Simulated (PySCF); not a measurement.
# SiH (SMILES [SiH]): UPBE/def2-SVP

What is the energy change on altering one bond length of SiH at UPBE/def2-SVP? 

The results are computed with PySCF 2.14.0.

14 further runs of the same task are left out: 1 that didn't finish, 13 set aside as unsound or not needed.

**What is known from experiment.**

Silylidyne, SiH: measured properties of the free radical

All values refer to the gas-phase diatomic molecule and, apart from the plasma measurement, describe its ground state. All are taken from reference works.

Electronic spectroscopy gives the rotational constant of the X ²Π state, B_e = 7.500 cm⁻¹ [5]. For ²⁸SiH this constant corresponds to the compiled bond lengths, which are 1.520 Å [2] and 1.521 Å [3].

For the vibration, molecular spectroscopy gives a harmonic wavenumber ω_e of 2045 cm⁻¹ for ²⁸SiH [4], while another compilation has 2041.8 cm⁻¹ [2]. Both are harmonic constants, so they compare directly with a calculated harmonic frequency and not with an anharmonic fundamental.

Laser-induced fluorescence detects the radical in silane or disilane plasmas, where it is excited from X ²Π to A ²Δ at 413 nm [6]. This corresponds to a photon energy of about 3.0 eV.

The compiled dissociation energy D₀ is 3.06 eV [4]. It is counted from the lowest vibrational level, so a well depth calculated without zero-point energy should be larger by roughly 0.13 eV, which far exceeds the last digit quoted.

Compiled thermochemical data give an enthalpy of formation from the elements of 376.6 ± 8.4 kJ/mol at 298 K [1]. That uncertainty, nearly 0.1 eV, limits how closely the value can test a calculated energy.

Sources

[1] a printed reference work, on enthalpies of formation of free radicals
[2] a printed reference work, on ab initio calculations of small molecule properties
[3] a printed reference work, on bond force constants and lengths of diatomic molecules
[4] a printed reference work, on spectroscopic constants of diatomic molecules
[5] a printed reference work, on spectroscopic constants of diatomic molecules
[6] a printed reference work, on laser-induced fluorescence detection of plasma species

The runs below aren't set against these values.

**1. Starting point**

The species is SiH (2 atoms), meant as a doublet with charge 0. As SMILES, `[SiH]`. The coordinates come from a GFN2-xTB relaxation.

Bond lengths: Si1–H2 1.517 Å.

**2. A single-point energy at UPBE/def2-SVP**

calc.py

```python
from pyscf import gto, dft

mol = gto.Mole()
mol.atom = 'Si 0.000000 0.000000 0.000000; H 0.000000 0.000000 1.516560'
mol.verbose = 4
mol.max_memory = 1860
mol.spin = 1
mol.basis = 'def2-svp'
mol.build()

myscf = dft.UKS(mol)
myscf.xc = 'pbe'
myscf.conv_tol = 1e-10
myscf.grids.level = 5
myscf.kernel()
if not myscf.converged:
    myscf = myscf.newton().run(myscf.mo_coeff, myscf.mo_occ)

e_final = myscf.e_tot
print(f'total energy: {e_final:.8f} hartree')
```

Command:

```bash
$ OMP_NUM_THREADS=1 python calc.py
```

Output:

```text
PySCF version 2.14.0

[INPUT] num. atoms = 2
[INPUT] num. electrons = 15
[INPUT] charge = 0
[INPUT] spin (= nelec alpha-beta = 2S) = 1
[INPUT] symmetry False subgroup None
[INPUT] Mole.unit = angstrom
[INPUT] Symbol           X                Y                Z      unit          X                Y                Z       unit  Magmom
[INPUT]  1 Si     0.000000000000   0.000000000000   0.000000000000 AA    0.000000000000   0.000000000000   0.000000000000 Bohr   0.0
[INPUT]  2 H      0.000000000000   0.000000000000   1.516560000000 AA    0.000000000000   0.000000000000   2.865883051470 Bohr   0.0

nuclear repulsion = 4.88505628058237
number of shells = 11
number of NR pGTOs = 43
number of NR cGTOs = 23
basis = def2-svp
ecp = {}

******** <class 'pyscf.dft.uks.UKS'> ********
method = UKS
initial guess = minao
damping factor = 0
level_shift factor = 0
DIIS = <class 'pyscf.scf.diis.CDIIS'>
diis_start_cycle = 1
diis_space = 8
diis_damp = 0
SCF conv_tol = 1e-10
SCF conv_tol_grad = None
SCF max_cycles = 50
direct_scf = True
direct_scf_tol = 1e-13
number electrons alpha = 8  beta = 7
XC library pyscf.dft.libxc version 7.0.0
    S. Lehtola, C. Steigemann, M. J.T. Oliveira, and M. A.L. Marques.,  SoftwareX 7, 1–5 (2018)
XC functionals = pbe
    J. P. Perdew, K. Burke, and M. Ernzerhof.,  Phys. Rev. Lett. 77, 3865 (1996)
    J. P. Perdew, K. Burke, and M. Ernzerhof.,  Phys. Rev. Lett. 78, 1396 (1997)
    J. P. Perdew, K. Burke, and M. Ernzerhof.,  Phys. Rev. Lett. 77, 3865 (1996)
    J. P. Perdew, K. Burke, and M. Ernzerhof.,  Phys. Rev. Lett. 78, 1396 (1997)
radial grids:
    Treutler-Ahlrichs [JCP 102, 346 (1995); DOI:10.1063/1.469408] (M4) radial grids

becke partition: Becke, JCP 88, 2547 (1988); DOI:10.1063/1.454033
pruning grids: <function nwchem_prune>
grids dens level: 5
symmetrized grids: False
atomic radii adjust function: <function treutler_atomic_radii_adjust>
small_rho_cutoff = 0
Set gradient conv threshold to 1e-05
tot grids = 67096
init E= -289.637700531792

[... the frontier-level lines of each cycle are left out ...]


cycle= 1 E= -289.730389321288  delta_E= -0.0927  |g|= 0.0817  |ddm|= 0.957
cycle= 2 E= -289.733405212874  delta_E= -0.00302  |g|= 0.051  |ddm|= 0.219
cycle= 3 E= -289.73580259453  delta_E= -0.0024  |g|= 0.0117  |ddm|= 0.143
cycle= 4 E= -289.735970777349  delta_E= -0.000168  |g|= 0.002  |ddm|= 0.0413
cycle= 5 E= -289.73597574667  delta_E= -4.97e-06  |g|= 0.000379  |ddm|= 0.00555
cycle= 6 E= -289.73597589397  delta_E= -1.47e-07  |g|= 5.11e-05  |ddm|= 0.00118
cycle= 7 E= -289.735975897109  delta_E= -3.14e-09  |g|= 9.12e-06  |ddm|= 0.000162
cycle= 8 E= -289.735975897302  delta_E= -1.93e-10  |g|= 2.04e-06  |ddm|= 4.26e-05
cycle= 9 E= -289.735975897313  delta_E= -1.15e-11  |g|= 2.16e-07  |ddm|= 1.15e-05
Extra cycle  E= -289.735975897312  delta_E= 7.39e-13  |g|= 6.77e-08  |ddm|= 6.97e-07
converged SCF energy = -289.735975897312  <S^2> = 0.75370083  2S+1 = 2.0036974
total energy: -289.73597590 hartree
```

Run time: 1.9 s. Hardware: 1 thread of Arm Neoverse V1, shared host; peak memory 0.19 GiB.

**3. The distorted shape at the same level**

input.py

```python
from pyscf import gto, dft

mol = gto.M(
    atom='''
Si       0.000000       0.000000      -1.819840
H        0.000000       0.000000       1.516560
''',
    basis='def2-svp',
    charge=0,
    spin=1,
    max_memory=1860,
    verbose=3,
)

mf = dft.UKS(mol, xc='pbe')
mf.grids.level = 5
mf.conv_tol = 1e-10
mf.kernel()
if not mf.converged:
    mf = mf.newton().run(mf.mo_coeff, mf.mo_occ)

etot = mf.e_tot
print('Final energy', etot)
```

Command:

```bash
$ OMP_NUM_THREADS=1 python input.py
```

Output:

```text
converged SCF energy = -289.628769991825  <S^2> = 1.5631777  2S+1 = 2.6930857
Final energy -289.6287699918251
```

Run time: 3.6 s. Hardware: 1 thread of Arm Neoverse V1, shared host; peak memory 0.18 GiB.

**4. Results**

At UPBE/def2-SVP:

| quantity | value |
| --- | --- |
| first shape: total energy | -289.73598 Eh |
| first shape: dipole moment | 0.33 D |
| first shape: HOMO energy (highest over α and β) | -4.40 eV |
| first shape: LUMO energy (lowest over α and β) | -4.12 eV |
| first shape: ⟨S²⟩ | 0.754 |
| distorted shape: total energy | -289.62877 Eh |
| distorted shape: dipole moment | 1.08 D |
| distorted shape: HOMO energy (highest over α and β) | -4.70 eV |
| distorted shape: LUMO energy (lowest over α and β) | -4.46 eV |
| distorted shape: ⟨S²⟩ | 1.563 |
| energy change with the Si1–H2 bond stretched from 1.517 to 3.336 Å | 2.917 eV |

With the Si1–H2 bond stretched from 1.517 to 3.336 Å the energy rises by 2.92 eV (67 kcal/mol). The first shape isn't relaxed at this level, so the change isn't measured from a minimum. ⟨S²⟩ (distorted shape) is 1.56 where a pure doublet has 0.75: the reference is spin-contaminated.
